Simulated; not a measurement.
# V: the equilibrium cell

The equilibrium cell and energy of V in the structure given, which may be a polymorph.

Method: DFT PBE+D3(BJ), scalar-relativistic, plane waves, PAW.

**The experiment to reproduce.**

A printed reference work, data compilation reports, for a bulk crystal of V at 300 K: lattice constant a 3.024 Å.

The results are compared with them further down.

### 1 The starting structure

The structure is cubic, space group Im-3m (No. 229). The conventional cell has a = 3.026 Å, b = 3.026 Å, c = 3.026 Å, α = 90.00°, β = 90.00°, γ = 90.00°. V (site symmetry m-3m) is surrounded by 8 V at 2.62 Å.

As a file:

```
V
1.0
    -1.51300    1.51300    1.51300
     1.51300   -1.51300    1.51300
     1.51300    1.51300   -1.51300
V
1
Direct
  0.00000 0.00000 0.00000
```

Source of the structure: the Crystallography Open Database.

### 2 A first look at the start

input.yaml reads:

```yaml
crystal:
  lattice:
    - [-1.513, 1.513, 1.513]
    - [1.513, -1.513, 1.513]
    - [1.513, 1.513, -1.513]
  atoms:
    - { symbol: V, position: [0.0, 0.0, 0.0] }
basis:
  ecutwfc: 420
kpoints:
  mp_grid: { grid: [8, 8, 8] }
hamiltonian:
  xc: pbe
  dispersion: d3bj
scf:
  occupations: { method: gaussian, width: 0.1 }
output:
  forces: true
  stress: true
  eigenvalues: true
```

The program printed, shortened:

```text
[...]
SCF converged after 6 iterations
Free energy (F): -2913.078721 eV
[...]
E sigma→0 (E₀):  -2913.073257 eV
Entropy (-TS):   -0.010928 eV (-10.928 meV/atom)
Fermi energy:    16.027438 eV
[...]
--- Forces (eV/Å), atoms counted from 1 ---
  atom   1  V     -0.00000000    -0.00000000    -0.00000000
[...]
--- Stress (GPa, compression-positive) ---
      -14.029306      -0.000000       0.000000
        0.000000     -14.029306      -0.000000
        0.000000       0.000000     -14.029306
  P = ⅓ Tr σ = -14.0293 GPa (-140.293 kbar)
--- Band table (eV; the first three rows and the last of 29) ---
  k-point 0: bands = ["-47.6830", "-21.0264", "-21.0264", "-21.0264", "9.4674", "16.4366", "16.4366", "16.4366", "18.3845", "18.3845", "36.3069"]
[...]
```

It took 0.48 s on 1 thread of an x86-64 CPU, shared host; peak memory 0.32 GiB.

The probe gives pressure -14.0 GPa, largest force 0.00 eV/Å, gap on this mesh none (metal). Stress or forces are large, so a loose relaxation on a coarse mesh comes first.

### 3 A loose first relaxation

input.yaml: that of step 2 with these lines changed.

```diff
@@ -10,3 +10,3 @@
 kpoints:
-  mp_grid: { grid: [8, 8, 8] }
+  mp_grid: { grid: [10, 10, 10] }
 hamiltonian:
@@ -20 +20,6 @@
   eigenvalues: true
+relax:
+  adjacent_minimum: "off"
+  f_tol: 0.05
+  max_steps: 80
+  cell: { stress_tol: 0.5 }
```

The program printed:

```text
Engine: dft, x86_64-unknown-linux-gnu
Pseudopotentials: kind: paw
Pseudopotential: V, paw, valence charge 13, recommended cutoff 420 eV (normal), V.paw
Functional definition: PBE
  parameter kappa = 0.804
  parameter beta = 0.06672455060314922
  exchange = pbe_x(kappa = kappa, mu = beta*pi^2/3)
  correlation = pbe_c(beta = beta)
Crystal: 1 atoms, lattice volume = 13.854 Å³
Basis set: ecut = 420 eV, 249 PW (Γ), exchange–correlation on 36×36×36 points (8 copies of the dense FFT grid, shifted against one another)
Bands: 11, of which v1, the nominal top of the filled ones, is band 7 counted from 1 (6 counted from 0)
Symmetry: 48 space group operations
Space group: Im-3m (ITA 229), of the structure as read, at distance tolerance 2.4e-5 Å
k-points: 47 of 1000
Non-local potential: V, projectors of the file, l = 0: 3, l = 1: 2, l = 2: 3, l = 3: 1
PAW form: soft (Blöchl's): semilocal exchange-correlation on the pseudo side does not see the compensation charge
PAW one-centre angular grid: V, 590 points (default); XC on 64 Gauss nodes
Initial density: superposition of atomic densities (neutral atoms: chi_scale 0, normalization atom), corrected by the library's trained network
Initial wavefunctions: pseudopotential atomic-orbital guess
Functional: x = pbe(κ = 0.804, μ = 0.2195149727645171), c = pbe(β = 0.06672455060314922)
SCF iter   1: F=—  HF=-2913.070516 eV  |F-HF|=—  |Δ(HF+E_count)|=         —  Δρ=6.64e-3  dr2=3.16e-3  ethr=1.77e-3  ⟨swp⟩=4.0  Hψ=2589  notcnv=0
preconditioner: auto → none  [metal: Δε(μ)=0.043 eV  Ē_g=6.541 eV  σ=0.100 eV  W_gap=0.23  n_scr=0 (ndim 8)  ℏωp=22.3 eV  f_vac=0.000  D(μ)=1.50/eV (n_scr^D=18)]
SCF iter   2: F=—  HF=-2913.070099 eV  |F-HF|=—  |Δ(HF+E_count)|=   4.17e-4  Δρ=3.35e-3  dr2=6.26e-4  ethr=2.43e-5  ⟨swp⟩=1.1  Hψ=905  notcnv=0
SCF iter   3: F=—  HF=-2913.070025 eV  |F-HF|=—  |Δ(HF+E_count)|=   7.35e-5  Δρ=1.65e-3  dr2=1.71e-4  ethr=4.81e-6  ⟨swp⟩=2.4  Hψ=761  notcnv=0
SCF iter   4: F=—  HF=-2913.070014 eV  |F-HF|=—  |Δ(HF+E_count)|=   1.10e-5  Δρ=7.97e-5  dr2=6.05e-7  ethr=1.31e-6  ⟨swp⟩=1.8  Hψ=555  notcnv=0
SCF iter   5: F=—  HF=-2913.070010 eV  |F-HF|=—  |Δ(HF+E_count)|=   4.69e-6  Δρ=1.37e-5  dr2=1.49e-8  ethr=4.65e-9  ⟨swp⟩=1.8  Hψ=575  notcnv=0
SCF iter   6: F=-2913.070010 eV  HF=-2913.070010 eV  |F-HF|=2.91e-11  |Δ(HF+E_count)|=   2.87e-9  Δρ=2.23e-6  dr2=2.34e-10  ethr=1.15e-10  ⟨swp⟩=2.0  Hψ=1679  notcnv=0
SCF 1 converged in 6 iterations: F = -2913.070010 eV  dr2 = 2.34e-10
relax step   1: F+E_penalty+E_count = -2913.07000971 eV  Δ(F+E_penalty+E_count) = +0.000e0 eV  max|allowed force component| = 0.000e0 eV/Å  Δτ_max = 0.0000 Å  P = -12.193 GPa  Ω = 13.854 Å³  (6 SCF iters, dr2 threshold 1.00e-7 eV, accepted)
Crystal: 1 atoms, lattice volume = 12.760 Å³
Initial density: handed on by an earlier stage of this run
Initial wavefunctions: those handed on with the density
iter 1 solved again at ethr=2.55e-5 eV; its pass at ethr=3.10e-3 eV (dr2=3.32e-3 eV) is discarded
SCF iter   1: F=—  HF=-2913.106498 eV  |F-HF|=—  |Δ(HF+E_count)|=         —  Δρ=5.30e-3  dr2=3.32e-3  ethr=2.55e-5  ⟨swp⟩=1.0  Hψ=3431  notcnv=0
preconditioner: auto → none  [metal: Δε(μ)=0.049 eV  Ē_g=7.127 eV  σ=0.100 eV  W_gap=0.27  n_scr=0 (ndim 8)  ℏωp=23.2 eV  f_vac=0.000  D(μ)=1.97/eV (n_scr^D=42)]
SCF iter   2: F=—  HF=-2913.106239 eV  |F-HF|=—  |Δ(HF+E_count)|=   2.59e-4  Δρ=3.61e-3  dr2=8.92e-4  ethr=2.55e-5  ⟨swp⟩=2.4  Hψ=846  notcnv=0
SCF iter   3: F=—  HF=-2913.106134 eV  |F-HF|=—  |Δ(HF+E_count)|=   1.05e-4  Δρ=1.17e-3  dr2=4.87e-5  ethr=6.86e-6  ⟨swp⟩=2.6  Hψ=742  notcnv=0
SCF iter   4: F=—  HF=-2913.106284 eV  |F-HF|=—  |Δ(HF+E_count)|=   1.50e-4  Δρ=2.61e-4  dr2=6.94e-6  ethr=3.75e-7  ⟨swp⟩=2.0  Hψ=822  notcnv=0
SCF iter   5: F=-2913.106283 eV  HF=-2913.106283 eV  |F-HF|=3.03e-9  |Δ(HF+E_count)|=   8.68e-7  Δρ=7.75e-6  dr2=6.60e-9  ethr=7.69e-10  ⟨swp⟩=2.9  Hψ=1791  notcnv=0
SCF 2 converged in 5 iterations: F = -2913.106283 eV  dr2 = 6.60e-9
relax step   2: F+E_penalty+E_count = -2913.10628299 eV  Δ(F+E_penalty+E_count) = -3.627e-2 eV  max|allowed force component| = 0.000e0 eV/Å  Δτ_max = 0.0000 Å  P = +2.705 GPa  Ω = 12.760 Å³  energy of the carried Pulay correction = +6.173e-4 eV  (5 SCF iters, dr2 threshold 1.00e-7 eV, accepted)
Crystal: 1 atoms, lattice volume = 12.945 Å³
iter 1 solved again at ethr=3.44e-7 eV; its pass at ethr=3.10e-3 eV (dr2=4.47e-5 eV) is discarded
SCF iter   1: F=—  HF=-2913.107575 eV  |F-HF|=—  |Δ(HF+E_count)|=         —  Δρ=7.30e-4  dr2=5.99e-5  ethr=3.44e-7  ⟨swp⟩=2.0  Hψ=3404  notcnv=0
preconditioner: auto → none  [metal: Δε(μ)=0.050 eV  Ē_g=7.003 eV  σ=0.100 eV  W_gap=0.27  n_scr=0 (ndim 8)  ℏωp=23.1 eV  f_vac=0.000  D(μ)=2.05/eV (n_scr^D=42)]
SCF iter   2: F=—  HF=-2913.107582 eV  |F-HF|=—  |Δ(HF+E_count)|=   7.15e-6  Δρ=5.47e-4  dr2=1.95e-5  ethr=3.44e-7  ⟨swp⟩=2.0  Hψ=814  notcnv=0
SCF iter   3: F=—  HF=-2913.107583 eV  |F-HF|=—  |Δ(HF+E_count)|=   6.78e-7  Δρ=1.89e-4  dr2=1.29e-6  ethr=1.50e-7  ⟨swp⟩=2.5  Hψ=726  notcnv=0
SCF iter   4: F=—  HF=-2913.107588 eV  |F-HF|=—  |Δ(HF+E_count)|=   5.12e-6  Δρ=3.68e-5  dr2=1.47e-7  ethr=9.94e-9  ⟨swp⟩=2.0  Hψ=823  notcnv=0
SCF iter   5: F=-2913.107588 eV  HF=-2913.107588 eV  |F-HF|=7.73e-12  |Δ(HF+E_count)|=   4.11e-8  Δρ=5.47e-7  dr2=2.20e-11  ethr=7.69e-10  ⟨swp⟩=3.6  Hψ=1617  notcnv=0
SCF 3 converged in 5 iterations: F = -2913.107588 eV  dr2 = 2.20e-11
relax step   3: F+E_penalty+E_count = -2913.10758772 eV  Δ(F+E_penalty+E_count) = -1.305e-3 eV  max|allowed force component| = 0.000e0 eV/Å  Δτ_max = 0.0000 Å  P = -0.236 GPa  Ω = 12.945 Å³  energy of the carried Pulay correction = +5.090e-4 eV  (5 SCF iters, dr2 threshold 1.00e-7 eV, accepted)
Initial wavefunctions: pseudopotential atomic-orbital guess (no wavefunctions were taken with the density)
iter 1 solved again at ethr=4.53e-9 eV; its pass at ethr=3.10e-3 eV (dr2=5.89e-7 eV) is discarded
SCF iter   1: F=—  HF=-2913.107051 eV  |F-HF|=—  |Δ(HF+E_count)|=         —  Δρ=1.58e-4  dr2=3.80e-7  ethr=4.53e-9  ⟨swp⟩=2.6  Hψ=3873  notcnv=0
preconditioner: auto → none  [metal: Δε(μ)=0.049 eV  Ē_g=7.005 eV  σ=0.100 eV  W_gap=0.27  n_scr=0 (ndim 8)  ℏωp=23.1 eV  f_vac=0.000  D(μ)=2.02/eV (n_scr^D=42)]
SCF iter   2: F=—  HF=-2913.107052 eV  |F-HF|=—  |Δ(HF+E_count)|=   6.59e-7  Δρ=9.07e-5  dr2=3.46e-7  ethr=2.93e-9  ⟨swp⟩=2.0  Hψ=816  notcnv=0
SCF iter   3: F=—  HF=-2913.107052 eV  |F-HF|=—  |Δ(HF+E_count)|=   2.87e-7  Δρ=5.58e-5  dr2=3.05e-7  ethr=2.66e-9  ⟨swp⟩=2.1  Hψ=648  notcnv=0
SCF iter   4: F=—  HF=-2913.107052 eV  |F-HF|=—  |Δ(HF+E_count)|=   9.11e-8  Δρ=5.90e-6  dr2=1.29e-9  ethr=2.35e-9  ⟨swp⟩=2.9  Hψ=832  notcnv=0
SCF iter   5: F=-2913.107052 eV  HF=-2913.107052 eV  |F-HF|=9.09e-13  |Δ(HF+E_count)|=   1.01e-9  Δρ=1.55e-7  dr2=1.11e-12  ethr=7.69e-12  ⟨swp⟩=3.0  Hψ=1311  notcnv=0
SCF 4 converged in 5 iterations: F = -2913.107052 eV  dr2 = 1.11e-12
relax step   4: F+E_penalty+E_count = -2913.10705216 eV  Δ(F+E_penalty+E_count) = +5.356e-4 eV  max|allowed force component| = 0.000e0 eV/Å  Δτ_max = 0.0000 Å  P = -0.219 GPa  Ω = 12.945 Å³  stress off target by 2.19e-1 GPa  SCF on the basis re-selected at this cell (its energy is not comparable with the rows above)  (5 SCF iters)
basis re-selected at this cell: Δ(F+E_penalty+E_count) = +5.356e-4 eV, ΔP = +0.017 GPa vs the last step (what re-selecting the basis moved, of the pressure what is left beyond the Pulay correction that the steps carried, after the strain that the cell walked since its last selection, with what the two solves' SCF thresholds leave and, on support functions, any second-order correction that the steps lacked; it is no measure of the basis error at this ecutwfc). This SCF's stress stands 2.19e-1 GPa from its target on what of the cell is left free (relax.cell.stress_tol is 5.00e-1 GPa) and its largest allowed force component is 0.00e0 eV/Å (relax.f_tol is 5.00e-2 eV/Å): within both
SCF converged after 5 iterations
Free energy (F): -2913.107052 eV
Harris-Foulkes:  -2913.107052 eV  (|F-HF|=9.09e-13)
Internal energy: -2913.096938 eV  (E = F + TS)
E sigma→0 (E₀):  -2913.101995 eV
Entropy (-TS):   -0.010114 eV (-10.114 meV/atom)
Fermi energy:    17.302758 eV
--- Per-component energies (eV) ---
  E_band       = -134.487537
  E_kinetic    = 337.553158
  E_local      = -864.980283  (includes V_loc(G=0)·N_el)
  E_nonlocal   = -45.639605
  E_hartree    = 401.248734
  E_xc         = -130.928035
  E_vxc        = -166.031386  (∫ρ·V_xc dr)
  E_paw        = -1112.818643  (= ΣΔE_a)
  E_vpaw       = -197.887144  (= ΣTr[D̂ρ^β])
  E_aug_tail   = 0.000289  (compensation charges beyond the density's cutoff)
  E_ewald      = -1496.824573
  E_disp       = -0.707978  (pairwise vdW)
  E_smearing   = -0.010114  (= −TS)
  E_closure    = 0.000000  (closes the sum)
  Σ components = -2913.107052   (vs F -2913.107052, Δ=0.00e0)
--- Forces (eV/Å), atoms counted from 1 ---
  atom   1  V      0.00000000    -0.00000000    -0.00000000
  max |Σ_I F_I| component: 2.88e-32 eV/Å
--- Stress (GPa, compression-positive) ---
       -0.218776       0.000000       0.000000
        0.000000      -0.218776       0.000000
       -0.000000      -0.000000      -0.218776
  P = ⅓ Tr σ = -0.2188 GPa (-2.188 kbar)
--- Band table (eV; the first three rows and the last of 47) ---
  k-point 0: bands = ["-46.3877", "-19.6151", "-19.6151", "-19.6151", "10.6316", "17.6972", "17.6972", "17.6972", "19.8110", "19.8110", "38.1661"]
  k-point 1: bands = ["-46.3660", "-19.7169", "-19.6459", "-19.6159", "11.0443", "17.5203", "17.6493", "17.9988", "19.6239", "19.8243", "37.4582"]
  k-point 2: bands = ["-46.3088", "-19.9788", "-19.7260", "-19.6180", "12.1514", "17.0824", "17.3983", "18.8407", "19.4325", "19.8810", "35.3593"]
  k-point 46: bands = ["-45.9988", "-20.3072", "-20.3072", "-20.3072", "14.1062", "14.1062", "21.1943", "21.1943", "21.1943", "27.8982", "27.8982"]
--- Relaxed structure (3 steps of the walk, 3 accepted, 1 SCFs on fresh bases) ---
  F+E_penalty+E_count = -2913.10705216 eV   max|allowed force component| = 0.000e0 eV/Å   (the final SCF, on the basis selected at the relaxed cell)
  cell:  # Å, volume = 12.9453 Å³
    - [-1.4791680733137789, 1.4791680733137789, 1.4791680733137789]
    - [1.4791680733137789, -1.4791680733137789, 1.4791680733137789]
    - [1.4791680733137789, 1.4791680733137789, -1.4791680733137789]
  atoms:
    - { symbol: V, position: [0.0, 0.0, 0.0] }
```

Run time: 2.7 s. Hardware: 1 thread of an x86-64 CPU, shared host; peak memory 0.34 GiB.

The steps of the relaxation:

```
step  E - E(step 1) (eV/cell)  largest force component (eV/Å)  pressure (GPa)  volume (Å³)
   1                   0.0000                          0.0000          -12.19        13.85
   2                  -0.0363                          0.0000            2.70        12.76
   3                  -0.0376                          0.0000           -0.24        12.95
   4                  -0.0370                          0.0000           -0.22        12.95
```

Step 1 is the start. Step 4 repeats the geometry before it on a plane-wave basis chosen anew for that cell, so its energy need not be comparable with the rows above.

Lengths and angles in the start's conventional setting:

|  | before | after | change |
| --- | --- | --- | --- |
| a (Å) | 3.026 | 2.958 | -2.2 % |
| b (Å) | 3.026 | 2.958 | -2.2 % |
| c (Å) | 3.026 | 2.958 | -2.2 % |
| volume (Å³/atom) | 13.85 | 12.95 | -6.6 % |
| shortest distance (Å) | 2.621 | 2.562 | -2.2 % |
| space group (0.01 Å) | Im-3m | Im-3m | same |

The run keeps the 48 symmetry operations of the start, so it could not have lowered the symmetry.

(Continued in part 2 of 2.)
